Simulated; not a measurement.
# MnO (Manganosite): further runs on the relaxed cell, part 3 of 4

The task, for MnO (Manganosite): see whether it has a gap, which orbitals make up the states near it and how charge is shared and relax it again with other functionals.

DFT PBE, scalar-relativistic, plane waves, PAW. Earlier steps stand in the parts before. Steps at another level of theory say so in their titles or inputs.

## 4. Relaxing with LDA

The input, input.yaml:

```yaml
crystal:
  lattice:
    - [0.0, 2.2213307714, 2.2213307714]
    - [2.2213307714, 0.0, 2.2213307714]
    - [2.2213307714, 2.2213307714, 0.0]
  atoms:
    - { symbol: Mn, position: [0.0, 0.0, 0.0], spin: 4.44 }
    - { symbol: O, position: [0.5, 0.5, 0.5], spin: 0.25 }
basis:
  ecutwfc: 420
kpoints:
  mp_grid: { grid: [16, 16, 16] }
hamiltonian:
  xc: lda
scf:
  occupations: { method: gaussian, width: 0.1 }
output:
  forces: true
  stress: true
  eigenvalues: true
  populations: true
magnetization:
  spin_polarized: true
relax:
  adjacent_minimum: "off"
  f_tol: 0.005
  max_steps: 50
  cell: { stress_tol: 0.05 }
```

Launch:

```bash
$ dft run input.yaml --threads 1 --pin off --max-ram 2560MiB --backend cpu --events-out ev --progress --plain --runs-dir out
```

Output:

```text
Warning: RAYON_NUM_THREADS=1 ignored (pool sized by the plan → 1); use --threads N
Engine: dft, aarch64-unknown-linux-gnu
Pseudopotentials: kind: paw
Pseudopotential: Mn, paw, valence charge 15, recommended cutoff 420 eV (normal), Mn.paw
Pseudopotential: O, paw, valence charge 6, recommended cutoff 420 eV (normal), O.paw
Functional definition: SPW92
  exchange = slater_x
  correlation = pw_c
Crystal: 2 atoms, lattice volume = 21.921 Å³
Basis set: ecut = 420 eV, 411 PW (Γ)
Bands: 17, of which v1, the nominal top of the filled ones, is band 11 counted from 1 (10 counted from 0)
Symmetry: 48 space group operations
Space group: Fm-3m (ITA 225), of the structure as read, at distance tolerance 2.8e-5 Å
Magnetic group: BNS 225.116 (UNI 1618), of the structure as read, at distance tolerance 2.8e-5 Å
k-points: 145 of 4096
Non-local potential: Mn, projectors of the file, l = 0: 3, l = 1: 2, l = 2: 3, l = 3: 1
Non-local potential: O, projectors of the file, l = 0: 2, l = 1: 2, l = 2: 1
PAW form: soft (Blöchl's): semilocal exchange-correlation on the pseudo side does not see the compensation charge
PAW frozen core: Mn, regenerated for the run's functional, and the local potential with it (the file was generated under x = pbe(κ = 0.804, μ = 0.2195149727645171), c = pbe(β = 0.06672455060314922))
PAW frozen core: O, regenerated for the run's functional, and the local potential with it (the file was generated under x = pbe(κ = 0.804, μ = 0.2195149727645171), c = pbe(β = 0.06672455060314922))
PAW one-centre angular grid: Mn, 590 points (default); XC on 64 Gauss nodes
PAW one-centre angular grid: O, 110 points (default); XC on 64 Gauss nodes
Initial density: superposition of atomic densities (chi_scale 0.1, normalization cell, long waves kept (reshape's long-wave potential 0.00 eV rms))
Starting moments: Σ|m| = 4.69 μB on 2 of 2 sites
Initial wavefunctions: pseudopotential atomic-orbital guess
Functional: x = slater, c = lda
SCF iter   1: F=—  HF=-4396.283953 eV  |F-HF|=—  |Δ(HF+E_count)|=         —  Δρ=1.19e-1 (↑1.19e-1 ↓8.71e-2)  dr2=7.99e0  dr2_m=1.30e-1  M=4.474 μB ∫|m|=4.474 μB  β_m=0.30  ethr=3.10e-3  ⟨swp⟩=3.7  Hψ=19941  notcnv=0
Mixer restart at iter 1: flushing history
preconditioner: auto → none  [metal: Δε(μ)=0.047 eV  Ē_g=12.433 eV  σ=0.100 eV  W_gap=0.26  n_scr=8 (ndim 8)  ℏωp=28.6 eV  f_vac=0.000  D(μ)=0.99/eV (n_scr^D=14)  sad-step TF]
SCF iter   2: F=—  HF=-4395.284096 eV  |F-HF|=—  |Δ(HF+E_count)|=    1.00e0  Δρ=5.30e-2 (↑5.30e-2 ↓4.34e-2)  dr2=2.09e0  dr2_m=2.06e-2  M=4.486 μB ∫|m|=4.486 μB  β_m=0.42  ethr=3.10e-3  ⟨swp⟩=3.1  Hψ=11646  notcnv=0  defer=502
SCF iter   3: F=—  HF=-4395.327241 eV  |F-HF|=—  |Δ(HF+E_count)|=   4.31e-2  Δρ=1.69e-2 (↑1.69e-2 ↓1.25e-2)  dr2=8.19e-2  dr2_m=3.85e-3  M=4.499 μB ∫|m|=4.499 μB  β_m=0.56  ethr=3.10e-3  ⟨swp⟩=3.1  Hψ=10400  notcnv=0  defer=497
SCF iter   4: F=—  HF=-4395.764187 eV  |F-HF|=—  |Δ(HF+E_count)|=         —  Δρ=9.16e-3 (↑5.15e-3 ↓9.16e-3)  dr2=3.20e-2  dr2_m=1.62e-3  M=4.548 μB ∫|m|=4.548 μB  β_m=0.56  ethr=3.90e-4  ⟨swp⟩=2.0  Hψ=9715  notcnv=0  defer=495
Mixer restart at iter 4: flushing history
SCF iter   5: F=—  HF=-4395.856284 eV  |F-HF|=—  |Δ(HF+E_count)|=   9.21e-2  Δρ=1.00e-2 (↑1.00e-2 ↓4.32e-3)  dr2=9.10e-3  dr2_m=8.79e-3  M=4.590 μB ∫|m|=4.590 μB  β_m=0.55  ethr=1.53e-4  ⟨swp⟩=2.1  Hψ=8910  notcnv=0  defer=495
SCF iter   6: F=—  HF=-4395.868088 eV  |F-HF|=—  |Δ(HF+E_count)|=   1.18e-2  Δρ=4.23e-3 (↑2.00e-3 ↓4.23e-3)  dr2=4.31e-3  dr2_m=1.26e-3  M=4.587 μB ∫|m|=4.587 μB  β_m=0.72  ethr=4.34e-5  ⟨swp⟩=2.2  Hψ=9530  notcnv=0  defer=495
SCF iter   7: F=—  HF=-4395.879470 eV  |F-HF|=—  |Δ(HF+E_count)|=   1.14e-2  Δρ=1.33e-3 (↑1.33e-3 ↓1.19e-3)  dr2=5.86e-4  dr2_m=9.63e-5  M=4.595 μB ∫|m|=4.595 μB  β_m=0.62  ethr=2.05e-5  ⟨swp⟩=2.0  Hψ=7945  notcnv=0  defer=495
SCF iter   8: F=—  HF=-4395.880978 eV  |F-HF|=—  |Δ(HF+E_count)|=   1.51e-3  Δρ=9.81e-4 (↑9.81e-4 ↓3.18e-4)  dr2=1.66e-4  dr2_m=6.54e-5  M=4.601 μB ∫|m|=4.601 μB  β_m=0.59  ethr=2.79e-6  ⟨swp⟩=1.7  Hψ=6113  notcnv=0  defer=491
SCF iter   9: F=—  HF=-4395.881567 eV  |F-HF|=—  |Δ(HF+E_count)|=   5.89e-4  Δρ=2.59e-4 (↑2.59e-4 ↓7.24e-5)  dr2=1.74e-5  dr2_m=3.00e-6  M=4.603 μB ∫|m|=4.603 μB  β_m=0.71  ethr=7.88e-7  ⟨swp⟩=2.0  Hψ=6746  notcnv=0  defer=491
SCF iter  10: F=—  HF=-4395.881582 eV  |F-HF|=—  |Δ(HF+E_count)|=   1.50e-5  Δρ=4.22e-5 (↑4.22e-5 ↓1.31e-5)  dr2=2.07e-7  dr2_m=1.38e-7  M=4.603 μB ∫|m|=4.603 μB  β_m=0.81  ethr=8.29e-8  ⟨swp⟩=2.1  Hψ=6663  notcnv=0  defer=491
SCF iter  11: F=—  HF=-4395.881582 eV  |F-HF|=—  |Δ(HF+E_count)|=   3.04e-7  Δρ=2.45e-6 (↑2.45e-6 ↓1.28e-6)  dr2=4.94e-10  dr2_m=6.31e-10  M=4.603 μB ∫|m|=4.603 μB  β_m=0.91  ethr=9.88e-10  ⟨swp⟩=2.3  Hψ=7231  notcnv=0  defer=491
SCF iter  12: F=-4395.881582 eV  HF=-4395.881582 eV  |F-HF|=4.91e-11  |Δ(HF+E_count)|=   1.62e-9  Δρ=3.73e-7 (↑1.86e-7 ↓3.73e-7)  dr2=5.65e-11  dr2_m=2.82e-12  M=4.603 μB ∫|m|=4.603 μB  ethr=2.35e-12  ⟨swp⟩=3.3  Hψ=19096  notcnv=0
SCF 1 converged in 12 iterations: F = -4395.881582 eV  dr2 = 5.65e-11
relax step   1: F+E_penalty+E_count = -4395.88158209 eV  Δ(F+E_penalty+E_count) = +0.000e0 eV  max|allowed force component| = 9.926e-30 eV/Å  Δτ_max = 0.0000 Å  P = -16.121 GPa  Ω = 21.921 Å³  (12 SCF iters, dr2 threshold 1.00e-7 eV, accepted)
Crystal: 2 atoms, lattice volume = 20.349 Å³
Initial density: handed on by an earlier stage of this run
Starting moments: Σ|m| = 4.69 μB on 2 of 2 sites; this step starts from the density that it was given
Initial wavefunctions: those handed on with the density
iter 1 solved again at ethr=5.13e-5 eV; its pass at ethr=3.10e-3 eV (dr2=1.08e-2 eV) is discarded
SCF iter   1: F=—  HF=-4396.010047 eV  |F-HF|=—  |Δ(HF+E_count)|=         —  Δρ=1.66e-2 (↑1.56e-2 ↓1.66e-2)  dr2=1.08e-2  dr2_m=4.49e-2  M=4.359 μB ∫|m|=4.359 μB  β_m=0.30  ethr=5.13e-5  ⟨swp⟩=1.0  Hψ=27897  notcnv=0
preconditioner: auto → none  [metal: Δε(μ)=0.011 eV  Ē_g=13.494 eV  σ=0.100 eV  W_gap=0.06  n_scr=8 (ndim 8)  ℏωp=29.7 eV  f_vac=0.000  D(μ)=1.31/eV (n_scr^D=14)]
SCF iter   2: F=—  HF=-4396.011547 eV  |F-HF|=—  |Δ(HF+E_count)|=   1.50e-3  Δρ=1.23e-2 (↑1.23e-2 ↓1.14e-2)  dr2=1.84e-3  dr2_m=2.47e-2  M=4.356 μB ∫|m|=4.356 μB  β_m=0.63  ethr=5.13e-5  ⟨swp⟩=2.2  Hψ=6766  notcnv=0
SCF iter   3: F=—  HF=-4396.018540 eV  |F-HF|=—  |Δ(HF+E_count)|=   6.99e-3  Δρ=4.57e-3 (↑4.57e-3 ↓4.01e-3)  dr2=1.13e-2  dr2_m=8.98e-5  M=4.359 μB ∫|m|=4.359 μB  β_m=0.50  ethr=8.76e-6  ⟨swp⟩=2.0  Hψ=9630  notcnv=0
SCF iter   4: F=—  HF=-4396.015998 eV  |F-HF|=—  |Δ(HF+E_count)|=   2.54e-3  Δρ=9.89e-4 (↑9.89e-4 ↓5.54e-4)  dr2=3.38e-5  dr2_m=1.04e-4  M=4.348 μB ∫|m|=4.348 μB  β_m=0.49  ethr=8.76e-6  ⟨swp⟩=2.0  Hψ=10117  notcnv=0  defer=132
SCF iter   5: F=—  HF=-4396.016021 eV  |F-HF|=—  |Δ(HF+E_count)|=   2.33e-5  Δρ=2.12e-4 (↑2.12e-4 ↓1.51e-4)  dr2=7.10e-6  dr2_m=3.77e-6  M=4.350 μB ∫|m|=4.350 μB  β_m=0.70  ethr=1.61e-7  ⟨swp⟩=2.2  Hψ=7708  notcnv=0  defer=112
SCF iter   6: F=—  HF=-4396.016024 eV  |F-HF|=—  |Δ(HF+E_count)|=   2.69e-6  Δρ=7.01e-5 (↑5.06e-5 ↓7.01e-5)  dr2=4.90e-7  dr2_m=5.17e-7  M=4.350 μB ∫|m|=4.350 μB  β_m=0.72  ethr=3.38e-8  ⟨swp⟩=2.1  Hψ=6407  notcnv=0  defer=106
SCF iter   7: F=—  HF=-4396.016024 eV  |F-HF|=—  |Δ(HF+E_count)|=   5.04e-8  Δρ=1.69e-5 (↑1.12e-5 ↓1.69e-5)  dr2=4.40e-8  dr2_m=2.60e-8  M=4.350 μB ∫|m|=4.350 μB  β_m=0.86  ethr=2.33e-9  ⟨swp⟩=1.5  Hψ=5923  notcnv=0  defer=107
SCF iter   8: F=-4396.016024 eV  HF=-4396.016024 eV  |F-HF|=6.76e-10  |Δ(HF+E_count)|=   9.09e-9  Δρ=1.55e-6 (↑1.51e-6 ↓1.55e-6)  dr2=8.35e-10  dr2_m=2.45e-10  M=4.350 μB ∫|m|=4.350 μB  ethr=2.09e-10  ⟨swp⟩=2.1  Hψ=14517  notcnv=0
SCF 2 converged in 8 iterations: F = -4396.016024 eV  dr2 = 8.35e-10
relax step   2: F+E_penalty+E_count = -4396.01602404 eV  Δ(F+E_penalty+E_count) = -1.344e-1 eV  max|allowed force component| = 7.264e-30 eV/Å  Δτ_max = 0.0000 Å  P = -9.487 GPa  Ω = 20.349 Å³  energy of the carried Pulay correction = +8.281e-3 eV  (8 SCF iters, dr2 threshold 2.00e-7 eV, accepted)
Crystal: 2 atoms, lattice volume = 18.458 Å³
Basis set: ecut = 420 eV, 339 PW (Γ)
iter 1 solved again at ethr=5.67e-5 eV; its pass at ethr=3.10e-3 eV (dr2=1.19e-2 eV) is discarded
SCF iter   1: F=—  HF=-4396.049567 eV  |F-HF|=—  |Δ(HF+E_count)|=         —  Δρ=2.62e-2 (↑2.62e-2 ↓2.59e-2)  dr2=1.19e-2  dr2_m=1.09e-1  M=4.002 μB ∫|m|=4.002 μB  β_m=0.30  ethr=5.67e-5  ⟨swp⟩=1.0  Hψ=28059  notcnv=0
preconditioner: auto → none  [metal: Δε(μ)=0.004 eV  Ē_g=14.335 eV  σ=0.100 eV  W_gap=0.02  n_scr=8 (ndim 8)  ℏωp=31.2 eV  f_vac=0.000  D(μ)=1.33/eV (n_scr^D=14)]
SCF iter   2: F=—  HF=-4396.057792 eV  |F-HF|=—  |Δ(HF+E_count)|=   8.22e-3  Δρ=1.95e-2 (↑1.95e-2 ↓1.85e-2)  dr2=3.14e-3  dr2_m=5.80e-2  M=3.996 μB ∫|m|=3.996 μB  β_m=0.65  ethr=5.67e-5  ⟨swp⟩=1.7  Hψ=5589  notcnv=0
SCF iter   3: F=—  HF=-4396.074711 eV  |F-HF|=—  |Δ(HF+E_count)|=   1.69e-2  Δρ=4.69e-3 (↑4.69e-3 ↓4.65e-3)  dr2=1.18e-2  dr2_m=4.38e-5  M=3.983 μB ∫|m|=3.983 μB  β_m=0.52  ethr=1.50e-5  ⟨swp⟩=2.0  Hψ=9374  notcnv=0
SCF iter   4: F=—  HF=-4396.072294 eV  |F-HF|=—  |Δ(HF+E_count)|=   2.42e-3  Δρ=1.44e-3 (↑1.44e-3 ↓7.16e-4)  dr2=7.92e-5  dr2_m=1.86e-4  M=3.973 μB ∫|m|=3.973 μB  β_m=0.49  ethr=1.50e-5  ⟨swp⟩=2.1  Hψ=9683  notcnv=0  defer=221
SCF iter   5: F=—  HF=-4396.072276 eV  |F-HF|=—  |Δ(HF+E_count)|=   1.79e-5  Δρ=3.13e-4 (↑3.13e-4 ↓2.62e-4)  dr2=9.57e-6  dr2_m=9.32e-6  M=3.975 μB ∫|m|=3.975 μB  β_m=0.66  ethr=3.77e-7  ⟨swp⟩=2.2  Hψ=8007  notcnv=0  defer=189
SCF iter   6: F=—  HF=-4396.072266 eV  |F-HF|=—  |Δ(HF+E_count)|=   9.33e-6  Δρ=1.29e-4 (↑1.29e-4 ↓1.23e-4)  dr2=8.20e-7  dr2_m=2.27e-6  M=3.974 μB ∫|m|=3.974 μB  β_m=0.69  ethr=4.56e-8  ⟨swp⟩=1.5  Hψ=5418  notcnv=0  defer=184
SCF iter   7: F=—  HF=-4396.072266 eV  |F-HF|=—  |Δ(HF+E_count)|=   2.10e-7  Δρ=3.77e-5 (↑3.77e-5 ↓3.67e-5)  dr2=1.19e-7  dr2_m=1.93e-7  M=3.974 μB ∫|m|=3.974 μB  β_m=0.85  ethr=3.90e-9  ⟨swp⟩=2.2  Hψ=7091  notcnv=0  defer=184
SCF iter   8: F=-4396.072266 eV  HF=-4396.072266 eV  |F-HF|=5.27e-9  |Δ(HF+E_count)|=   1.76e-8  Δρ=5.73e-6 (↑2.41e-6 ↓5.73e-6)  dr2=6.29e-9  dr2_m=1.79e-9  M=3.974 μB ∫|m|=3.974 μB  ethr=5.67e-10  ⟨swp⟩=3.4  Hψ=17794  notcnv=0
SCF 3 converged in 8 iterations: F = -4396.072266 eV  dr2 = 6.29e-9
relax step   3: F+E_penalty+E_count = -4396.07226624 eV  Δ(F+E_penalty+E_count) = -5.624e-2 eV  max|allowed force component| = 5.769e-30 eV/Å  Δτ_max = 0.0000 Å  P = +3.111 GPa  Ω = 18.458 Å³  energy of the carried Pulay correction = +1.909e-2 eV  (8 SCF iters, dr2 threshold 2.00e-7 eV, accepted)
[... 12 lines left out ...]
relax step   4: F+E_penalty+E_count = -4396.07350752 eV  Δ(F+E_penalty+E_count) = -1.241e-3 eV  max|allowed force component| = 8.612e-30 eV/Å  Δτ_max = 0.0000 Å  P = -0.322 GPa  Ω = 18.891 Å³  energy of the carried Pulay correction = +1.652e-2 eV  (8 SCF iters, dr2 threshold 2.00e-7 eV, accepted)
[... 10 lines left out ...]
relax step   5: F+E_penalty+E_count = -4396.07379090 eV  Δ(F+E_penalty+E_count) = -2.834e-4 eV  max|allowed force component| = 2.695e-30 eV/Å  Δτ_max = 0.0000 Å  P = +0.012 GPa  Ω = 18.850 Å³  energy of the carried Pulay correction = +1.677e-2 eV  (6 SCF iters, dr2 threshold 2.00e-7 eV, accepted)
[... 13 lines left out ...]
relax step   6: F+E_penalty+E_count = -4396.06556618 eV  Δ(F+E_penalty+E_count) = +8.225e-3 eV  max|allowed force component| = 2.630e-30 eV/Å  Δτ_max = 0.0000 Å  P = -0.780 GPa  Ω = 18.850 Å³  stress off target by 7.80e-1 GPa  SCF on the basis re-selected at this cell (its energy is not comparable with the rows above)  (9 SCF iters)
[... 12 lines left out ...]
relax step   7: F+E_penalty+E_count = -4396.06632888 eV  Δ(F+E_penalty+E_count) = -7.627e-4 eV  max|allowed force component| = 6.771e-30 eV/Å  Δτ_max = 0.0000 Å  P = +0.010 GPa  Ω = 18.753 Å³  energy of the carried Pulay correction = +5.312e-4 eV  (7 SCF iters, dr2 threshold 2.00e-7 eV, accepted)
iter 1 solved again at ethr=1.49e-9 eV; its pass at ethr=3.10e-3 eV (dr2=3.14e-7 eV) is discarded
SCF iter   1: F=—  HF=-4396.065768 eV  |F-HF|=—  |Δ(HF+E_count)|=         —  Δρ=4.16e-5 (↑4.16e-5 ↓3.90e-5)  dr2=4.37e-7  dr2_m=2.77e-8  M=4.044 μB ∫|m|=4.044 μB  β_m=0.65  ethr=1.49e-9  ⟨swp⟩=3.1  Hψ=35244  notcnv=0
preconditioner: auto → none  [metal: Δε(μ)=0.015 eV  Ē_g=14.241 eV  σ=0.100 eV  W_gap=0.09  n_scr=0 (ndim 8)  ℏωp=30.9 eV  f_vac=0.000  D(μ)=1.22/eV (n_scr^D=14)]
SCF iter   2: F=—  HF=-4396.065768 eV  |F-HF|=—  |Δ(HF+E_count)|=   4.56e-7  Δρ=2.94e-5 (↑2.94e-5 ↓2.71e-5)  dr2=4.32e-7  dr2_m=3.68e-9  M=4.044 μB ∫|m|=4.044 μB  β_m=0.34  ethr=1.49e-9  ⟨swp⟩=2.0  Hψ=6822  notcnv=0
SCF iter   3: F=—  HF=-4396.065768 eV  |F-HF|=—  |Δ(HF+E_count)|=   9.93e-8  Δρ=1.15e-5 (↑1.15e-5 ↓1.09e-5)  dr2=2.43e-8  dr2_m=7.68e-10  M=4.044 μB ∫|m|=4.044 μB  β_m=0.64  ethr=1.49e-9  ⟨swp⟩=2.0  Hψ=6664  notcnv=0
SCF iter   4: F=—  HF=-4396.065768 eV  |F-HF|=—  |Δ(HF+E_count)|=   1.60e-7  Δρ=5.92e-6 (↑4.51e-6 ↓5.92e-6)  dr2=1.63e-8  dr2_m=4.94e-10  M=4.044 μB ∫|m|=4.044 μB  β_m=0.66  ethr=1.16e-10  ⟨swp⟩=2.0  Hψ=6560  notcnv=0
SCF iter   5: F=—  HF=-4396.065768 eV  |F-HF|=—  |Δ(HF+E_count)|=   2.48e-8  Δρ=5.68e-6 (↑5.68e-6 ↓3.31e-6)  dr2=1.62e-9  dr2_m=3.13e-9  M=4.044 μB ∫|m|=4.044 μB  β_m=0.83  ethr=7.77e-11  ⟨swp⟩=2.1  Hψ=7001  notcnv=0
SCF iter   6: F=—  HF=-4396.065768 eV  |F-HF|=—  |Δ(HF+E_count)|=   1.34e-9  Δρ=8.98e-7 (↑6.50e-7 ↓8.98e-7)  dr2=2.57e-10  dr2_m=4.87e-11  M=4.044 μB ∫|m|=4.044 μB  β_m=0.81  ethr=7.71e-12  ⟨swp⟩=2.0  Hψ=6888  notcnv=0
SCF iter   7: F=—  HF=-4396.065768 eV  |F-HF|=—  |Δ(HF+E_count)|=  6.91e-11  Δρ=6.75e-8 (↑5.24e-8 ↓6.75e-8)  dr2=1.29e-12  dr2_m=2.65e-13  M=4.044 μB ∫|m|=4.044 μB  β_m=0.91  ethr=1.22e-12  ⟨swp⟩=2.0  Hψ=6759  notcnv=0
SCF iter   8: F=-4396.065768 eV  HF=-4396.065768 eV  |F-HF|=1.82e-12  |Δ(HF+E_count)|=  4.55e-12  Δρ=4.04e-8 (↑3.61e-8 ↓4.04e-8)  dr2=1.00e-12  dr2_m=2.09e-14  M=4.044 μB ∫|m|=4.044 μB  ethr=1.00e-12  ⟨swp⟩=3.1  Hψ=17097  notcnv=0
SCF 8 converged in 8 iterations: F = -4396.065768 eV  dr2 = 1.00e-12
relax step   8: F+E_penalty+E_count = -4396.06576781 eV  Δ(F+E_penalty+E_count) = +5.611e-4 eV  max|allowed force component| = 3.764e-30 eV/Å  Δτ_max = 0.0000 Å  P = -0.020 GPa  Ω = 18.753 Å³  stress off target by 1.98e-2 GPa  SCF on the basis re-selected at this cell (its energy is not comparable with the rows above)  (8 SCF iters)
basis re-selected at this cell: Δ(F+E_penalty+E_count) = +5.611e-4 eV, ΔP = -0.030 GPa vs the last step (what re-selecting the basis moved, of the pressure what is left beyond the Pulay correction that the steps carried, after the strain that the cell walked since its last selection, with what the two solves' SCF thresholds leave and, on support functions, any second-order correction that the steps lacked; it is no measure of the basis error at this ecutwfc). This SCF's stress stands 1.98e-2 GPa from its target on what of the cell is left free (relax.cell.stress_tol is 5.00e-2 GPa) and its largest allowed force component is 3.76e-30 eV/Å (relax.f_tol is 5.00e-3 eV/Å): within both
SCF converged after 8 iterations
Magnetization: 4.0441 μB (12.5220 up, 8.4780 down)
Absolute magnetization: 4.0441 μB (∫|ρ↑−ρ↓|, with the PAW one-centre terms)
Spin contamination: 0.0162 ħ² per cell (⟨S²⟩ above its minimum at these occupations)
Per-site moments (μB) at R_I (Å): [(3.4177157570667585, 0.8698413262054193), (0.18323911461543824, 0.8698413262054193)]
Free energy (F): -4396.065768 eV
Harris-Foulkes:  -4396.065768 eV  (|F-HF|=1.82e-12)
Internal energy: -4396.059690 eV  (E = F + TS)
E sigma→0 (E₀):  -4396.062729 eV
Entropy (-TS):   -0.006078 eV (-3.039 meV/atom)
Fermi energy:    16.042129 eV
--- Per-component energies (eV) ---
  E_band       = -197.984252
  E_kinetic    = 478.547307
  E_local      = -2046.216268  (includes V_loc(G=0)·N_el)
  E_nonlocal   = 305.896572
  E_hartree    = 822.425624
  E_xc         = -184.168756
  E_vxc        = -236.947124  (∫ρ·V_xc dr)
  E_paw        = -1395.285275  (= ΣΔE_a)
  E_vpaw       = -344.118429  (= ΣTr[D̂ρ^β])
  E_aug_tail   = 0.002451  (compensation charges beyond the density's cutoff)
  E_ewald      = -2377.742220
  E_core_change = 0.480875  (= ΣΔE_core)
  E_smearing   = -0.006078  (= −TS)
  E_closure    = 0.000000  (closes the sum)
  Σ components = -4396.065768   (vs F -4396.065768, Δ=0.00e0)
--- Forces (eV/Å), atoms counted from 1 ---
  atom   1  Mn    -0.00000000     0.00000000    -0.00000000
  atom   2  O      0.00000000     0.00000000     0.00000000
  max |Σ_I F_I| component: 7.20e-30 eV/Å
--- Stress (GPa, compression-positive) ---
       -0.019823      -0.000000      -0.000000
       -0.000000      -0.019823       0.000000
       -0.000000       0.000000      -0.019823
  P = ⅓ Tr σ = -0.0198 GPa (-0.198 kbar)
--- Band table (eV; the first three rows and the last of 290) ---
  k-point 0 ↑: bands = ["-64.6295", "-33.7048", "-33.7048", "-33.7048", "-5.4927", "11.4124", "11.4124", "11.4124", "12.8210", "12.8210", "12.8210", "13.4515", "13.4515", "16.4411", "30.4621", "33.5855", "33.5855"]
  k-point 1 ↑: bands = ["-64.6289", "-33.7099", "-33.7054", "-33.7054", "-5.4462", "11.0380", "11.1799", "11.1799", "12.8863", "12.8863", "12.9512", "13.6874", "13.6874", "16.7073", "30.0881", "33.4854", "33.4854"]
  k-point 2 ↑: bands = ["-64.6272", "-33.7245", "-33.7071", "-33.7071", "-5.3113", "10.2260", "10.6977", "10.6977", "13.0249", "13.0249", "13.1623", "14.2284", "14.2284", "17.3731", "29.1584", "33.0953", "33.0953"]
  k-point 144 ↓: bands = ["-60.6470", "-29.9521", "-29.9521", "-29.9124", "-3.6652", "9.0748", "9.0748", "9.5304", "16.6347", "16.6347", "17.9042", "18.0363", "18.7017", "25.7694", "26.3256", "26.3256", "29.7513"]
--- Relaxed structure (6 steps of the walk, 6 accepted, 2 SCFs on fresh bases) ---
  F+E_penalty+E_count = -4396.06576781 eV   max|allowed force component| = 3.764e-30 eV/Å   (the final SCF, on the basis selected at the relaxed cell)
  cell:  # Å, volume = 18.7533 Å³
    - [-5.159064183306784e-34, 2.108706245346471, 2.108706245346471]
    - [2.108706245346471, 1.7833802115134568e-34, 2.108706245346471]
    - [2.108706245346471, 2.108706245346471, -5.413832784951565e-34]
  atoms:
    - { symbol: Mn, position: [-7.22513567536968e-36, 1.4224485860868718e-35, 1.0611918023203952e-35] }
    - { symbol: O, position: [0.5, 0.5, 0.5] }
--- Löwdin populations: 2 sites ---
  site symbol       q [e]    m [muB]
     0     Mn     14.0026     3.8052
     1      O      6.8844     0.2347
  spilling = 0.005381 (of n_electrons = 21.000000)
```

Wall time 71 s (1 thread of an Arm CPU, shared host); peak memory 0.38 GiB.

Step by step:

| step | energy from step 1 (eV/cell) | largest force component (eV/Å) | pressure (GPa) | volume (Å³) |
| --- | --- | --- | --- | --- |
| 1 | 0.0000 | 0.0000 | -16.12 | 21.92 |
| 2 | -0.1344 | 0.0000 | -9.49 | 20.35 |
| 3 | -0.1907 | 0.0000 | 3.11 | 18.46 |
| 4 | -0.1919 | 0.0000 | -0.32 | 18.89 |
| 5 | -0.1922 | 0.0000 | 0.01 | 18.85 |
| 6 | -0.1840 | 0.0000 | -0.78 | 18.85 |
| 7 | -0.1847 | 0.0000 | 0.01 | 18.75 |
| 8 | -0.1842 | 0.0000 | -0.02 | 18.75 |

Step 1 is the start. Steps 6, 8 each repeat the geometry before them on a plane-wave basis chosen anew, so the energy can jump there without any move.

Lengths and angles in the start's conventional setting:

|  | before | after | change |
| --- | --- | --- | --- |
| a (Å) | 4.443 | 4.217 | -5.1 % |
| b (Å) | 4.443 | 4.217 | -5.1 % |
| c (Å) | 4.443 | 4.217 | -5.1 % |
| volume (Å³/atom) | 10.96 | 9.38 | -14.5 % |
| shortest distance (Å) | 2.221 | 2.109 | -5.1 % |
| space group (0.01 Å) | Fm-3m | Fm-3m | same |

Forces and stress were held to the start's 48 operations: a distortion of lower symmetry was not tested.

By site:

```csv
atom,moment in the atom's sphere (μB),Löwdin electrons
Mn1,3.42,14.00
O2,0.18,6.88
```

(Continued in part 4 of 4.)
